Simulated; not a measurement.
# ZnF2: how the settings move a relaxation

How sensitive is a relaxation of ZnF2 to its settings? A reference run comes first, then two runs with altered input.

Computed with an electronic-structure code (reference: DFT, r2SCAN, PAW with the program's default frozen-core files, scalar-relativistic; relaxation of cell and atoms, unless a step's input says otherwise).

**What is known from experiment.**

**Q: What are the cell and the bond lengths of the ordinary phase?**

A: At ambient pressure $\mathrm{ZnF_2}$ has the tetragonal rutile structure, $P4_2/mnm$. An deposited cell quoted from earlier work has $a = 4.704$ Å and $c = 3.134$ Å at 1 atm [6]. Reference works give $4.7034$ and $3.1335$ Å [8], and $4.72$ and $3.14$ Å [7].

Each zinc has two shorter and four longer bonds to fluorine, compiled as $2.019$ and $2.040$ Å [2], or as $2.012 \pm 0.01$ and $2.046 \pm 0.007$ Å [3]. An old compiled value gives one distance, $2.05$ Å [1], which does not resolve the two sets.

Compiled densities are $4.95$ [14], $4.9$ [12] and $4.84$ g/cm³ [13]. The first fits the cell of [6]; the last is an old value and falls below the X-ray density.

**Q: How does temperature affect a comparison of the cell?**

A: The compiled linear expansion coefficients at room temperature are $11.3 \times 10^{-6}$ /K along the principal axis ($c$) and $8.6 \times 10^{-6}$ /K perpendicular to it [11]. Expansion weakens on cooling, so a room-temperature cell edge exceeds its low-temperature length by only about 0.1 %. Zero-point motion adds a further small expansion relative to a static calculation.

**Q: What is known of the energetics?**

A: The compiled formation enthalpy of the solid from the elements is $-764.4$ kJ/mol [4]; $-182.7$ kcal/mol at 298 K [5] is the same figure in other units. At 0 K it becomes $-182.06$ kcal/mol [5], the better one to set beside a calculation. It still contains zero-point energy, without which it would be more negative by something like 1 kcal/mol.

The lattice energy relative to gaseous ions, from a Born-Haber cycle with older thermochemical data, is $718.3$ kcal/mol [16]. The compiled heat capacity at 298 K is $65.6$ J/(mol K) [9], and the standard entropy is $73.7$ J/(mol K) [10].

**Q: What happens under pressure?**

A: Earlier work found that the rutile form changes to a $\mathrm{CaCl_2}$-type structure at about 4.5 GPa [6]. Raman scattering on anhydrous powder in a diamond anvil cell at room temperature confirms the next step, to the $\mathrm{HP\text{-}PdF_2}$ type, at $10.4$ GPa [6]. Two further transitions were identified, to an $\mathrm{HP1\text{-}AgF_2}$ type at 30 GPa and a $\mathrm{PbCl_2}$ type at 44 GPa, with support from density functional calculations [6].

The change at 30 GPa is gradual; bands at $355$ and $420$ cm⁻¹ at that pressure then stiffen more slowly on compression [6]. These two frequencies belong to the high-pressure phases, not to rutile.

**Q: Is there a core-level measurement?**

A: X-ray photoelectron spectroscopy puts the F 1s level of $\mathrm{ZnF_2}$ at about $684.1$ eV, with C 1s set to $284.8$ eV [15]. The fluoride was part of the layer formed on a zinc battery electrode, whose unsputtered top also held $\mathrm{CF_3}$ species and a little zinc phosphate [15], so the value is not that of a pure crystal.

Sources

[1] a printed reference work, on interionic distances and crystal radii in ionic crystals
[2] a printed reference work, on interatomic distances in binary inorganic crystal structures
[3] a printed reference work, on local distortions in rutile-type oxides and fluorides
[4] a printed reference work, on standard thermochemical data of inorganic substances
[5] a printed reference work, on thermochemical properties of yttrium and zinc compounds
[6] "High-pressure phase transitions of zinc difluoride up to 55 GPa" (2019, arXiv:1912.01850)
[7] a printed reference work, on lattice constants of simple ionic crystals
[8] a printed reference work, on crystal structure types of inorganic solids
[9] a printed reference work, on thermochemical properties of inorganic compounds
[10] a printed reference work, on thermochemical data of inorganic compounds, organic names
[11] a printed reference work, on linear thermal expansion coefficients of inorganic compounds
[12] a printed reference work, on physical constants and phase-change enthalpies of inorganic compounds
[13] a printed reference work, on structure, density and energy gaps of inorganic compounds
[14] a printed reference work, on thermochemical and physical properties of inorganic compounds
[15] "Regulating interfacial reaction through electrolyte chemistry enables gradient interphase for low-temperature zinc metal batteries" (2023, doi:10.1038/s41467-023-41276-9)
[16] a printed reference work, on lattice energies of ionic metal halides

This is context; the session makes no direct comparison.

### 1 The structure to begin with

Symmetry: P4_2/mnm, No. 136, tetragonal system. Conventional cell: a = 4.705 Å, b = 4.705 Å, c = 3.134 Å, α = 90.00°, β = 90.00°, γ = 90.00°. Zn (site symmetry mmm) is surrounded by 6 F at 2.01 to 2.05 Å. F (site symmetry m2m) has 3 Zn at 2.01 to 2.05 Å in its first shell of neighbours.

Structure file:

```cif
data_structure
_symmetry_space_group_name_H-M 'P4_2/mnm'
_symmetry_Int_Tables_number 136
_cell_length_a 4.7048
_cell_length_b 4.7048
_cell_length_c 3.1338
_cell_angle_alpha 90.000
_cell_angle_beta 90.000
_cell_angle_gamma 90.000
_cell_volume 69.37
loop_
_atom_site_label
_atom_site_type_symbol
_atom_site_symmetry_multiplicity
_atom_site_Wyckoff_symbol
_atom_site_fract_x
_atom_site_fract_y
_atom_site_fract_z
_atom_site_occupancy
Zn1 Zn 2 a 0.00000 0.00000 0.00000 1
F1 F 4 f 0.30240 0.30240 0.00000 1
```

### 2 Baseline

File input.yaml:

```yaml
crystal:
  lattice:
    - [4.7048, 0.0, 0.0]
    - [0.0, 4.7048, 0.0]
    - [0.0, 0.0, 3.1338]
  atoms:
    - { symbol: Zn, position: [0.0, 0.0, 0.0] }
    - { symbol: Zn, position: [0.5, 0.5, 0.5] }
    - { symbol: F, position: [0.3024, 0.3024, 0.0] }
    - { symbol: F, position: [0.1976, 0.8024, 0.5] }
    - { symbol: F, position: [0.6976, 0.6976, 0.0] }
    - { symbol: F, position: [0.8024, 0.1976, 0.5] }
kpoints:
  mp_grid: { grid: [6, 6, 8] }
scf:
  occupations: { method: fermi_dirac, width: 0.08 }
hamiltonian:
  xc: r2scan
  pseudopotentials: { kind: paw }
relax:
  f_tol: 0.002
  max_steps: 80
  cell: {}
output:
  forces: true
  stress: true
  write_density: true
  write_potential: true
  elf: true
  volumetric_format: npy
```

Launch:

```
> dft run input.yaml --threads 2 --pin off --max-ram 6144MiB --backend cpu --events-out ev --progress --plain --runs-dir out
```

Excerpt of the output:

```text
[...]
Basis set: ecut = 500 eV, 1779 PW (Γ), exchange–correlation on 144×144×96 points (64 copies of the dense FFT grid, shifted against one another)
[...]
k-points: 50 of 288
[...]
SCF iter   1: F=—  HF=-9894.278679 eV  |F-HF|=—  |Δ(HF+E_count)|=         —  Δρ=1.65e-2  dr2=9.62e-2  dr2_τ=1.12e-1  ethr=1.77e-3  ⟨swp⟩=5.9  Hψ=6853  notcnv=0
preconditioner: auto → Resta (q_TF=auto, 2.600 Å⁻¹)  ε∞=4.4  [insulator: Δε(μ)=4.456 eV  Ē_g=17.448 eV  σ=0.080 eV  W_gap=1.00  n_scr=18 (ndim 8)  ℏωp=32.2 eV  f_vac=0.121  D(μ)=0.00/eV (n_scr^D=0)  ε∞_Penn≈4.4]
SCF iter   2: F=—  HF=-9894.310922 eV  |F-HF|=—  |Δ(HF+E_count)|=   3.22e-2  Δρ=4.78e-3  dr2=8.55e-3  dr2_τ=1.32e-3  ethr=1.85e-4  ⟨swp⟩=2.0  Hψ=3281  notcnv=0  defer=92
[...]
relax step   1: F+E_penalty+E_count = -9894.30920141 eV  Δ(F+E_penalty+E_count) = +0.000e0 eV  max|allowed force component| = 3.450e-2 eV/Å  Δτ_max = 0.0000 Å  P = -0.443 GPa  Ω = 69.367 Å³  (7 SCF iters, dr2 threshold 1.00e-7 eV, accepted)
[...]
relax step   2: F+E_penalty+E_count = -9894.30978922 eV  Δ(F+E_penalty+E_count) = -5.878e-4 eV  max|allowed force component| = 2.414e-2 eV/Å  Δτ_max = 0.0016 Å  P = -0.222 GPa  Ω = 69.245 Å³  energy of the carried Pulay correction = +1.285e-4 eV  (4 SCF iters,
[...]
relax step   3: F+E_penalty+E_count = -9894.31025848 eV  Δ(F+E_penalty+E_count) = -4.693e-4 eV  max|allowed force component| = 6.302e-3 eV/Å  Δτ_max = 0.0027 Å  P = +0.037 GPa  Ω = 69.123 Å³  energy of the carried Pulay correction = +2.575e-4 eV  (5 SCF iters,
[...]
relax step   4: F+E_penalty+E_count = -9894.31028080 eV  Δ(F+E_penalty+E_count) = -2.232e-5 eV  max|allowed force component| = 1.093e-3 eV/Å  Δτ_max = 0.0012 Å  P = -0.005 GPa  Ω = 69.169 Å³  energy of the carried Pulay correction = +2.094e-4 eV  (5 SCF iters,
[...]
Basis set: ecut = 500 eV, 1763 PW (Γ), exchange–correlation on 144×144×96 points (64 copies of the dense FFT grid, shifted against one another)
[...]
relax step   5: F+E_penalty+E_count = -9894.31028926 eV  Δ(F+E_penalty+E_count) = -8.460e-6 eV  max|allowed force component| = 6.494e-5 eV/Å  Δτ_max = 0.0003 Å  P = +0.002 GPa  Ω = 69.170 Å³  energy of the carried Pulay correction = +2.077e-4 eV  (4 SCF iters,
[...]
SCF iter   4: F=—  HF=-9894.310133 eV  |F-HF|=—  |Δ(HF+E_count)|=  2.53e-10  Δρ=3.69e-7  dr2=8.40e-11  dr2_τ=5.38e-12  ethr=2.78e-12  ⟨swp⟩=2.0  Hψ=2502  notcnv=0
SCF iter   5: F=-9894.310133 eV  HF=-9894.310133 eV  |F-HF|=1.82e-12  |Δ(HF+E_count)|=  2.18e-11  Δρ=1.63e-7  dr2=2.36e-11  dr2_τ=1.23e-12  ethr=1.00e-12  ⟨swp⟩=5.2  Hψ=7111  notcnv=0
[...]
relax step   6: F+E_penalty+E_count = -9894.31013285 eV  Δ(F+E_penalty+E_count) = +1.564e-4 eV  max|allowed force component| = 7.644e-5 eV/Å  Δτ_max = 0.0000 Å  P = +0.003 GPa  Ω = 69.170 Å³  stress off target by 7.37e-3 GPa  SCF on the basis re-selected at th
[...]
SCF converged after 5 iterations
Free energy (F): -9894.310133 eV
[...]
E sigma→0 (E₀):  -9894.310133 eV
Fermi energy:    5.541779 eV
[...]
  P = ⅓ Tr σ = 0.0032 GPa (0.032 kbar)
[...]
--- Relaxed structure (5 steps of the walk, 5 accepted, 1 SCFs on fresh bases) ---
[...]
```

Run time: 35 s. Hardware: 2 threads of Arm Neoverse V2, shared host; peak memory 0.56 GiB.

### 3 A further run, with the input changed

input.yaml, as its differences from that of step 2:

```diff
@@ -13,5 +13,6 @@
 kpoints:
-  mp_grid: { grid: [6, 6, 8] }
+  mp_grid: { grid: [4, 4, 6] }
 scf:
-  occupations: { method: fermi_dirac, width: 0.08 }
+  occupations: { method: fixed }
+  mixing: { preconditioner: ldos }
 hamiltonian:
@@ -26,5 +27,3 @@
   stress: true
-  write_density: true
-  write_potential: true
-  elf: true
-  volumetric_format: npy
+basis:
+  ecutwfc: "700 eV"
```

Launch:

```
> dft run input.yaml --threads 2 --pin off --max-ram 6144MiB --backend cpu --events-out ev --progress --plain --runs-dir out
```

Output:

```text
Error: inconsistent input (scf.mixing.preconditioner, scf.occupations.method): ldos needs the smeared local DOS at the Fermi level to build its model. With no smearing kernel (method: fixed, a smearing width below the step floor, tetrahedron integration, or explicit occupations) the LDOS field is never tabulated. Use a smearing scheme with a finite width, or preconditioner: auto
```

Run time: 0.03 s. Hardware: 2 threads of Arm Neoverse V2, shared host; peak memory 0.031 GiB.

### 4 What went wrong

Nothing was computed: the input was turned down at the start. The line that matters: «inconsistent input (scf.mixing.preconditioner, scf.occupations.method): ldos needs the smeared local DOS at the Fermi level to build its model. With no smearing kernel (method: fixed, a smearing width below the step floor ...»

The suspect setting: scf.occupations.method is fixed; scf.mixing.preconditioner is ldos. 


(Part 1 of 2 ends here.)
